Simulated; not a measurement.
# Toluene (C₇H₈): a spread of methods and bases

How do the results and run time of toluene (C₇H₈) respond when the settings are drawn wide?

Program: an electronic-structure code, Gaussian basis. Level of theory: the settings change from run to run. These are calculated values, not measurements.

**Experimental background.**

The standard enthalpy of formation of the gas is compiled as $50.00$ kJ/mol [1] and $50.4$ kJ/mol [2]; a third compilation has $11.950$ kcal/mol at $298.15$ K [3], which is the first value in other units. Reference works copy one another, so this agreement is no measure of accuracy. A static atomisation energy must first be lowered by the zero-point energy, roughly $3.5$ eV for toluene, before it is turned into an enthalpy of formation.

The first ionisation energy is compiled as $8.83$ eV [5] and $8.820$ eV [6]. Both match the well-known adiabatic threshold, so the cation should be relaxed in the calculation.

The positron binding energy is $173 \pm 5$ meV, found by energy-resolved annihilation in the gas from the shift of the C–H stretch resonance [4]. It tests a calculation of the positron bound to the molecule, including their correlation.

For the dipole moment, one compilation gives $0.37$ D in the gas [8], and a table of solvent properties gives $0.31$ D [9]. The second is doubtful as a gas-phase value, the usual one being about $0.38$ D.

The proton affinity is compiled as $794$ kJ/mol [12], which is high against the usual $784$ kJ/mol and unsuited to a close test.

The methyl protons have a compiled NMR shift of $2.35$ ppm [10] or $2.3$ ppm [11], equal within rounding. Such tabled shifts are normally measured in solution, so they are no close test of a calculation on the free molecule. Computed shieldings also need averaging over the three protons and a reference shielding.

The enthalpy of vaporisation, $33.18$ kJ/mol at the boiling point, $383.78$ K [7], involves the liquid and cannot be compared with a calculation on the molecule alone.

Sources

[1] a printed reference work, on standard thermodynamic data of inorganic and organic substances
[2] a printed reference work, on standard thermodynamic data of inorganic and organic substances
[3] a printed reference work, on heats and free energies of formation of compounds
[4] "Positron annihilation and binding in aromatic and other ring molecules" (2023, arXiv:2312.02779)
[5] a printed reference work, on atmospheric pressure photoionization in mass spectrometry
[6] a printed reference work, on ionisation energies of atoms and small molecules
[7] a printed reference work, on melting and boiling enthalpies of pure substances
[8] a printed reference work, on dipole moments of bonds and organic groups
[9] a printed reference work, on solvent evaporation and extraction for recycling nanomaterials
[10] a printed reference work, on organic acidities, proton shifts and infrared bands
[11] a printed reference work, on proton NMR shifts, units and azeotrope tables
[12] a printed reference work, on proton affinities in chemical ionization mass spectrometry

This is context; the session makes no direct comparison.

### Step 1. The relaxed structure

An earlier PBE0-D4 in a triple-zeta def2 set relaxation fixed the geometry.

15 atoms, charge 0, spin multiplicity 1.

Atoms are counted from 1 here; the program's logs count them from 0.

Bond lengths: C1–C2 1.498 Å, C1–H8 1.091 Å, C1–H9 1.095 Å, C1–H10 1.092 Å, C2–C3 1.392 Å, C2–C7 1.392 Å, C3–C4 1.387 Å, C3–H11 1.085 Å, C4–C5 1.387 Å, C4–H12 1.084 Å, C5–C6 1.387 Å, C5–H13 1.084 Å, C6–C7 1.386 Å, C6–H14 1.084 Å, C7–H15 1.086 Å. Angles: C2–C1–H8 111.4°, C2–C1–H9 110.9°, C2–C1–H10 111.4°, H8–C1–H9 107.4°, H8–C1–H10 108.2°, H9–C1–H10 107.3°, C1–C2–C3 120.9°, C1–C2–C7 120.9°, C3–C2–C7 118.2°, C2–C3–C4 121.0°, C2–C3–H11 119.3°, C4–C3–H11 119.7°, C3–C4–C5 120.2°, C3–C4–H12 119.8°, C5–C4–H12 120.1°, C4–C5–C6 119.4°, C4–C5–H13 120.3°, C6–C5–H13 120.3° and more.

### Step 2. B2PLYP/def2-TZVP

Set apart from the defaults: atoms shaken by 0.15 Å, finite nuclei.

in.yaml

```yaml
crystal:
  periodic: [false, false, false]
  atoms:
    - {symbol: C, position_ang: [-0.556872, -0.336389, 2.418140]}
    - {symbol: C, position_ang: [0.092683, 0.079433, 0.778613]}
    - {symbol: C, position_ang: [0.437011, -1.126729, -0.071781]}
    - {symbol: C, position_ang: [0.784513, -1.053630, -1.569271]}
    - {symbol: C, position_ang: [0.504707, 0.303849, -1.965329]}
    - {symbol: C, position_ang: [-0.313682, 1.137333, -1.190888]}
    - {symbol: C, position_ang: [-0.428196, 0.863880, -0.053384]}
    - {symbol: H, position_ang: [-0.750887, -0.949669, 2.560621]}
    - {symbol: H, position_ang: [0.126572, 0.246601, 2.679116]}
    - {symbol: H, position_ang: [-1.676555, 0.003104, 2.367773]}
    - {symbol: H, position_ang: [0.716337, -1.893300, 0.674946]}
    - {symbol: H, position_ang: [1.467028, -1.545382, -1.575661]}
    - {symbol: H, position_ang: [0.495227, 0.049987, -2.951944]}
    - {symbol: H, position_ang: [-0.764069, 2.168948, -1.740436]}
    - {symbol: H, position_ang: [-1.062353, 1.859617, 0.268857]}
basis:
  gaussian: {orbitals: def2-TZVP, nuclear_model: gaussian}
hamiltonian: {xc: {name: B2PLYP}}
output: {forces: true}
```

The run is started by

```bash
dft run in.yaml --threads 2 --pin off --events-out ev --progress --plain --max-ram 32768MiB --backend cpu
```

What it wrote, cut to the lines that bear on the results:

```text
Functional definition: B2PLYP
  name "B2PLYP"
  cite "Grimme, J. Chem. Phys. 124, 034108 (2006) doi:10.1063/1.2148954"
  cite "Becke, Phys. Rev. A 38, 3098 (1988) doi:10.1103/PhysRevA.38.3098"
  cite "Lee, Yang & Parr, Phys. Rev. B 37, 785 (1988) doi:10.1103/PhysRevB.37.785"
[...]
1784 factors; integrals over basis functions are off by at most 1.0e-3 eV
[...]
mean field -7355.46721332 eV, -270.3084343749 hartree, gradient 3.0e-6 eV, S^2 0.000000; 0 other end points of the search recorded, 0 dependent functions left out
7 core orbitals not correlated: weight in the atoms' cores, before any rotation towards them, 1.000 or more for the frozen orbitals, at most 0.000 for the correlated occupied ones
reference -7355.46740895 eV, -270.3084415639 hartree; 18, 18 occupied and 240, 240 virtual orbitals, 1784 factors
second order -37.89900234 eV of doubles, -0.00000000 eV of singles
[...]
Total energy: -7365.70013958 eV, -270.6844874786 hartree
Atom 0 at    -0.556872    -0.336389     2.418140 Å, force     9.586062    55.002121   -19.617303 eV/Å
Atom 1 at     0.092683     0.079433     0.778613 Å, force     0.069323   -11.747606     2.771640 eV/Å
Atom 2 at     0.437011    -1.126729    -0.071781 Å, force     2.031334     1.543846     1.915426 eV/Å
Atom 3 at     0.784513    -1.053630    -1.569271 Å, force   -14.823766    12.955304     8.783947 eV/Å
Atom 4 at     0.504707     0.303849    -1.965329 Å, force    -0.579164    -3.890563    -0.098147 eV/Å
Atom 5 at    -0.313682     1.137333    -1.190888 Å, force     2.315117     4.956289   -19.208932 eV/Å
Atom 6 at    -0.428196     0.863880    -0.053384 Å, force    -7.686595     8.956996    12.976720 eV/Å
Atom 7 at    -0.750887    -0.949669     2.560621 Å, force   -14.537399   -58.051295    12.983883 eV/Å
Atom 8 at     0.126572     0.246601     2.679116 Å, force     4.794128     4.261723     4.710728 eV/Å
Atom 9 at    -1.676555     0.003104     2.367773 Å, force     2.148038     1.142013     0.141253 eV/Å
Atom 10 at     0.716337    -1.893300     0.674946 Å, force     0.028458    -0.621846    -1.403221 eV/Å
Atom 11 at     1.467028    -1.545382    -1.575661 Å, force    14.203856   -11.157527    -2.784076 eV/Å
Atom 12 at     0.495227     0.049987    -2.951944 Å, force     0.377586     2.173539    -3.863846 eV/Å
Atom 13 at    -0.764069     2.168948    -1.740436 Å, force     1.200231    -3.178713     1.481211 eV/Å
Atom 14 at    -1.062353     1.859617     0.268857 Å, force     0.872791    -2.344282     1.210718 eV/Å
Dipole moment:    -0.032831    -0.036669     0.110646 e Å
```

Run time: 31 s. Hardware: 2 threads of AMD EPYC 7R13, shared host; peak memory 1 GiB.

Largest force 61.236 eV/Å, dipole 0.58 D.

### Step 3. SPW92/6-31++G**

in.yaml

```yaml
crystal:
  periodic: [false, false, false]
  atoms:
    - {symbol: C, position_ang: [-0.459439, -0.228384, 2.158252]}
    - {symbol: C, position_ang: [-0.162402, -0.084760, 0.696537]}
    - {symbol: C, position_ang: [0.608676, -1.030261, 0.027062]}
    - {symbol: C, position_ang: [0.909185, -0.884263, -1.318689]}
    - {symbol: C, position_ang: [0.439237, 0.214264, -2.022231]}
    - {symbol: C, position_ang: [-0.334012, 1.162018, -1.368482]}
    - {symbol: C, position_ang: [-0.631344, 1.010772, -0.023020]}
    - {symbol: H, position_ang: [-0.451713, -1.275838, 2.464949]}
    - {symbol: H, position_ang: [0.288708, 0.295161, 2.761814]}
    - {symbol: H, position_ang: [-1.434139, 0.194001, 2.409968]}
    - {symbol: H, position_ang: [0.977313, -1.895503, 0.569009]}
    - {symbol: H, position_ang: [1.510135, -1.634442, -1.820484]}
    - {symbol: H, position_ang: [0.669948, 0.328700, -3.075063]}
    - {symbol: H, position_ang: [-0.711336, 2.022416, -1.909828]}
    - {symbol: H, position_ang: [-1.240816, 1.755320, 0.479508]}
basis:
  gaussian: {orbitals: "6-31++G**"}
hamiltonian: {xc: {name: SPW92}}
output: {forces: true}
```

The command is unchanged.

What it wrote, cut to the lines that bear on the results:

```text
Functional definition: SPW92
  name "SPW92"
  cite "Dirac, Proc. Camb. Phil. Soc. 26, 376 (1930) doi:10.1017/S0305004100016108"
  cite "Slater, Phys. Rev. 81, 385 (1951) doi:10.1103/PhysRev.81.385"
  cite "Perdew & Wang, Phys. Rev. B 45, 13244 (1992) doi:10.1103/PhysRevB.45.13244"
[...]
1830 factors; their error is unknown
[...]
mean field -7321.10252952 eV, -269.0455555384 hartree, gradient 6.9e-5 eV, S^2 0.000000; 0 other end points of the search recorded, 0 dependent functions left out
[...]
reference -7321.10262596 eV, -269.0455590826 hartree; 25, 25 occupied and 156, 156 virtual orbitals, 1830 factors
Total energy: -7321.10262596 eV, -269.0455590826 hartree
Atom 0 at    -0.459439    -0.228384     2.158252 Å, force     0.120067     0.060501    -0.573427 eV/Å
Atom 1 at    -0.162402    -0.084760     0.696537 Å, force    -0.093912    -0.045110     0.403443 eV/Å
[...]
Atom 5 at    -0.334012     1.162018    -1.368482 Å, force     0.051519    -0.105098     0.067843 eV/Å
Atom 6 at    -0.631344     1.010772    -0.023020 Å, force     0.087287    -0.103328    -0.072489 eV/Å
Atom 7 at    -0.451713    -1.275838     2.464949 Å, force     0.008203    -0.412488     0.130405 eV/Å
Atom 8 at     0.288708     0.295161     2.761814 Å, force     0.274740     0.193148     0.239468 eV/Å
Atom 9 at    -1.434139     0.194001     2.409968 Å, force    -0.379617     0.171189     0.108873 eV/Å
Atom 10 at     0.977313    -1.895503     0.569009 Å, force     0.153237    -0.378929     0.260204 eV/Å
Atom 11 at     1.510135    -1.634442    -1.820484 Å, force     0.261378    -0.329964    -0.217681 eV/Å
Atom 12 at     0.669948     0.328700    -3.075063 Å, force     0.101043     0.050803    -0.460075 eV/Å
Atom 13 at    -0.711336     2.022416    -1.909828 Å, force    -0.167815     0.376080    -0.234858 eV/Å
Atom 14 at    -1.240816     1.755320     0.479508 Å, force    -0.270984     0.319781     0.242082 eV/Å
Dipole moment:    -0.011930    -0.002974     0.093222 e Å
```

Run time: 2.7 s. Hardware: 2 threads of AMD EPYC 7R13, shared host; peak memory 0.27 GiB.

Largest force 0.589 eV/Å, dipole 0.45 D.

### Step 4. BLYP/cc-pVDZ

Set apart from the defaults: unrestricted orbitals, atoms shaken by 0.08 Å.

in.yaml

```yaml
crystal:
  periodic: [false, false, false]
  atoms:
    - {symbol: C, position_ang: [-0.562221, -0.280308, 2.161513]}
    - {symbol: C, position_ang: [-0.249089, -0.076003, 0.736761]}
    - {symbol: C, position_ang: [0.555105, -1.038294, 0.066180]}
    - {symbol: C, position_ang: [0.999445, -1.118764, -1.301779]}
    - {symbol: C, position_ang: [0.569637, 0.330444, -2.054951]}
    - {symbol: C, position_ang: [-0.313708, 1.103826, -1.291317]}
    - {symbol: C, position_ang: [-0.597524, 1.098293, -0.121980]}
    - {symbol: H, position_ang: [-0.480985, -1.158660, 2.457762]}
    - {symbol: H, position_ang: [0.284272, 0.358401, 2.756795]}
    - {symbol: H, position_ang: [-1.281630, 0.125716, 2.452326]}
    - {symbol: H, position_ang: [0.903853, -1.854425, 0.695381]}
    - {symbol: H, position_ang: [1.389019, -1.571063, -1.888886]}
    - {symbol: H, position_ang: [0.627898, 0.194279, -3.126035]}
    - {symbol: H, position_ang: [-0.686296, 1.985732, -1.874724]}
    - {symbol: H, position_ang: [-1.191999, 1.705020, 0.491269]}
basis:
  gaussian: {orbitals: cc-pVDZ}
magnetization: {spin_polarized: true, initial_magnetization: 0}
hamiltonian: {xc: {name: BLYP}}
```

Launched as before.

What it wrote:

```text
Functional definition: BLYP
  name "BLYP"
  cite "Becke, Phys. Rev. A 38, 3098 (1988) doi:10.1103/PhysRevA.38.3098"
  cite "Lee, Yang & Parr, Phys. Rev. B 37, 785 (1988) doi:10.1103/PhysRevB.37.785"
  parameter beta = 0.0042
  parameter a = 0.04918
  parameter b = 0.132
  parameter c = 0.2533
  parameter d = 0.349
  exchange = b88_x(beta = beta)
  correlation = lyp_c(a = a, b = b, c = c, d = d)
1724 factors; their error is unknown
mean field evaluation 1: about -7362.3071 eV, gradient 5.4e1 eV
mean field evaluation 2: about -7347.8965 eV, gradient 7.4e1 eV
mean field evaluation 4: about -7377.8808 eV, gradient 9.9e0 eV
mean field evaluation 8: about -7378.4469 eV, gradient 1.9e-1 eV
mean field evaluation 16: about -7378.3733 eV, gradient 7.8e-4 eV
mean field -7378.37327560 eV, -271.1502166373 hartree, gradient 2.7e-5 eV, S^2 0.000000; 0 other end points of the search recorded, 0 dependent functions left out
reference -7378.37360257 eV, -271.1502286533 hartree; 25, 25 occupied and 113, 113 virtual orbitals, 1724 factors
Total energy: -7378.37360257 eV, -271.1502286533 hartree
```

Wall time 3.5 s (2 threads of AMD EPYC 7R13, shared host); peak memory 0.25 GiB.

⟨S²⟩ 0.000.

### Step 5. wB97X-V/ANO-RCC-VTZP

in.yaml

```yaml
crystal:
  periodic: [false, false, false]
  atoms:
    - {symbol: C, position_ang: [-0.459439, -0.228384, 2.158252]}
    - {symbol: C, position_ang: [-0.162402, -0.084760, 0.696537]}
    - {symbol: C, position_ang: [0.608676, -1.030261, 0.027062]}
    - {symbol: C, position_ang: [0.909185, -0.884263, -1.318689]}
    - {symbol: C, position_ang: [0.439237, 0.214264, -2.022231]}
    - {symbol: C, position_ang: [-0.334012, 1.162018, -1.368482]}
    - {symbol: C, position_ang: [-0.631344, 1.010772, -0.023020]}
    - {symbol: H, position_ang: [-0.451713, -1.275838, 2.464949]}
    - {symbol: H, position_ang: [0.288708, 0.295161, 2.761814]}
    - {symbol: H, position_ang: [-1.434139, 0.194001, 2.409968]}
    - {symbol: H, position_ang: [0.977313, -1.895503, 0.569009]}
    - {symbol: H, position_ang: [1.510135, -1.634442, -1.820484]}
    - {symbol: H, position_ang: [0.669948, 0.328700, -3.075063]}
    - {symbol: H, position_ang: [-0.711336, 2.022416, -1.909828]}
    - {symbol: H, position_ang: [-1.240816, 1.755320, 0.479508]}
basis:
  gaussian: {orbitals: ANO-RCC-VTZP}
hamiltonian: {xc: {name: wB97X-V}}
```

The run is started by

```bash
dft run in.yaml --threads 2 --pin off --events-out ev --progress --plain --max-ram 32768MiB --backend cuda --devices 0, --max-vram 18GiB
```

What it wrote, cut to the lines that bear on the results:

```text
Functional definition: wB97X-V
  name "wB97X-V"
  cite "Mardirossian & Head-Gordon, Phys. Chem. Chem. Phys. 16, 9904 (2014) doi:10.1039/C3CP54374A"
  cite "Becke, J. Chem. Phys. 107, 8554 (1997) doi:10.1063/1.475007"
  cite "Vydrov & Van Voorhis, J. Chem. Phys. 133, 244103 (2010) doi:10.1063/1.3521275"
[...]
      + integral(e_c_pw_opposite_spin*poly(b97_u_opposite, cos0, cos1)) + vv10(b, c)
1925 factors; their error is unknown
560 factors; integrals over basis functions are off by at most 7.7e-6 eV
[...]
mean field -7393.23825071 eV, -271.6964943967 hartree, gradient 3.9e-5 eV, S^2 0.000000; 0 other end points of the search recorded, 0 dependent functions left out
reference -7393.23824774 eV, -271.6964942874 hartree; 25, 25 occupied and 297, 297 virtual orbitals, 1925 factors
Total energy: -7393.23824774 eV, -271.6964942874 hartree
Relativity: scalar
```

Run time: 13 s. Hardware: 1 × H100 (card shared with other runs) with 2 threads of AMD EPYC 7R13, shared host; peak host memory 1.1 GiB.

### Step 6. B3LYP/cc-pVTZ

Set apart from the defaults: a grid of angular degree 23, a point charge of 0.50 e beside it.

Changes to in.yaml since step 5:

```diff
@@ -19,3 +19,4 @@
 basis:
-  gaussian: {orbitals: ANO-RCC-VTZP}
-hamiltonian: {xc: {name: wB97X-V}}
+  gaussian: {orbitals: cc-pVTZ, final_grid: {core_spheres: 8, valence_spheres: 7, degree: 23}, point_charges: [{charge: 0.50, position_ang: [6.307, 0.243, 0.157]}]}
+hamiltonian: {xc: {name: B3LYP}}
+output: {forces: true}
```

Launched as before.

What it wrote, cut to the lines that bear on the results:

```text
Functional definition: B3LYP
  name "B3LYP"
  cite "Stephens, Devlin, Chabalowski & Frisch, J. Phys. Chem. 98, 11623 (1994) doi:10.1021/j100096a001"
  cite "Becke, Phys. Rev. A 38, 3098 (1988) doi:10.1103/PhysRevA.38.3098"
  cite "Lee, Yang & Parr, Phys. Rev. B 37, 785 (1988) doi:10.1103/PhysRevB.37.785"
  cite "Vosko, Wilk & Nusair, Can. J. Phys. 58, 1200 (1980) doi:10.1139/p80-159"
[...]
1628 factors; their error is unknown
[...]
mean field -7392.40083042 eV, -271.6657197688 hartree, gradient 5.6e-5 eV, S^2 0.000000; 0 other end points of the search recorded, 0 dependent functions left out
[...]
reference -7392.40107753 eV, -271.6657288497 hartree; 25, 25 occupied and 297, 297 virtual orbitals, 1628 factors
Total energy: -7392.40107753 eV, -271.6657288497 hartree
Atom 0 at    -0.459439    -0.228384     2.158252 Å, force    -0.062084    -0.036097     0.238285 eV/Å
[...]
Atom 5 at    -0.334012     1.162018    -1.368482 Å, force    -0.079037     0.201160    -0.118918 eV/Å
Atom 6 at    -0.631344     1.010772    -0.023020 Å, force    -0.120217     0.177009     0.083185 eV/Å
Atom 7 at    -0.451713    -1.275838     2.464949 Å, force    -0.012909     0.056529     0.007524 eV/Å
Atom 8 at     0.288708     0.295161     2.761814 Å, force    -0.044340    -0.017807     0.006532 eV/Å
Atom 9 at    -1.434139     0.194001     2.409968 Å, force     0.060141    -0.029357     0.011550 eV/Å
Atom 10 at     0.977313    -1.895503     0.569009 Å, force    -0.043134     0.037123    -0.036635 eV/Å
Atom 11 at     1.510135    -1.634442    -1.820484 Å, force    -0.056063     0.024381     0.011004 eV/Å
Atom 12 at     0.669948     0.328700    -3.075063 Å, force    -0.029522    -0.010618     0.061356 eV/Å
Atom 13 at    -0.711336     2.022416    -1.909828 Å, force     0.019086    -0.064903     0.033020 eV/Å
Atom 14 at    -1.240816     1.755320     0.479508 Å, force     0.038231    -0.056335    -0.044938 eV/Å
Dipole moment:    -0.103584     0.020393     0.081910 e Å
```

Wall time 9.5 s (1 × H100 (card shared with other runs) with 2 threads of AMD EPYC 7R13, shared host); peak host memory 0.87 GiB.

Largest force 0.249 eV/Å, dipole 0.64 D.

### Step 7. r2SCAN50/cc-pVTZ-DK

This run has the search for lower states set to full.

Changes to in.yaml since step 6:

```diff
@@ -19,4 +19,5 @@
 basis:
-  gaussian: {orbitals: cc-pVTZ, final_grid: {core_spheres: 8, valence_spheres: 7, degree: 23}, point_charges: [{charge: 0.50, position_ang: [6.307, 0.243, 0.157]}]}
-hamiltonian: {xc: {name: B3LYP}}
+  gaussian: {orbitals: cc-pVTZ-DK}
+hamiltonian: {xc: {name: r2SCAN50}}
+scf: {lower_state_search: full}
 output: {forces: true}
```

Same command.

What it wrote, cut to the lines that bear on the results:

```text
Functional definition: r2SCAN50
  name "r2SCAN50"
  cite "Bursch, Neugebauer, Ehlert & Grimme, J. Chem. Phys. 156, 134105 (2022) doi:10.1063/5.0086040"
  cite "Furness, Kaplan, Ning, Perdew & Sun, J. Phys. Chem. Lett. 11, 8208 (2020) doi:10.1021/acs.jpclett.0c02405"
  cite "Furness, Kaplan, Ning, Perdew & Sun, J. Phys. Chem. Lett. 11, 9248 (2020) doi:10.1021/acs.jpclett.0c03077"
  parent r2scan
[...]
1831 factors; their error is unknown
[...]
mean field -7389.11369541 eV, -271.5449197853 hartree, gradient 9.4e-6 eV, S^2 0.000000; 0 other end points of the search recorded, 0 dependent functions left out
[...]
reference -7389.11370274 eV, -271.5449200547 hartree; 25, 25 occupied and 297, 297 virtual orbitals, 1831 factors
Total energy: -7389.11370274 eV, -271.5449200547 hartree
Relativity: scalar
[...]
Atom 5 at    -0.334012     1.162018    -1.368482 Å, force     0.057783    -0.138229     0.081420 eV/Å
Atom 6 at    -0.631344     1.010772    -0.023020 Å, force     0.084971    -0.107869    -0.054038 eV/Å
Atom 7 at    -0.451713    -1.275838     2.464949 Å, force    -0.003714     0.322839    -0.109748 eV/Å
Atom 8 at     0.288708     0.295161     2.761814 Å, force    -0.226184    -0.159116    -0.196460 eV/Å
Atom 9 at    -1.434139     0.194001     2.409968 Å, force     0.300213    -0.131723    -0.093340 eV/Å
Atom 10 at     0.977313    -1.895503     0.569009 Å, force    -0.122711     0.288795    -0.178930 eV/Å
Atom 11 at     1.510135    -1.634442    -1.820484 Å, force    -0.202059     0.252251     0.168033 eV/Å
Atom 12 at     0.669948     0.328700    -3.075063 Å, force    -0.076614    -0.037323     0.354877 eV/Å
Atom 13 at    -0.711336     2.022416    -1.909828 Å, force     0.126359    -0.289140     0.181709 eV/Å
Atom 14 at    -1.240816     1.755320     0.479508 Å, force     0.203347    -0.247793    -0.165470 eV/Å
Dipole moment:    -0.011447    -0.003633     0.080355 e Å
```

Run time: 15 s. Hardware: 1 × H100 (card shared with other runs) with 2 threads of AMD EPYC 7R13, shared host; peak host memory 0.92 GiB.

Largest force 0.365 eV/Å, dipole 0.39 D.

[end of part 1 of 2]
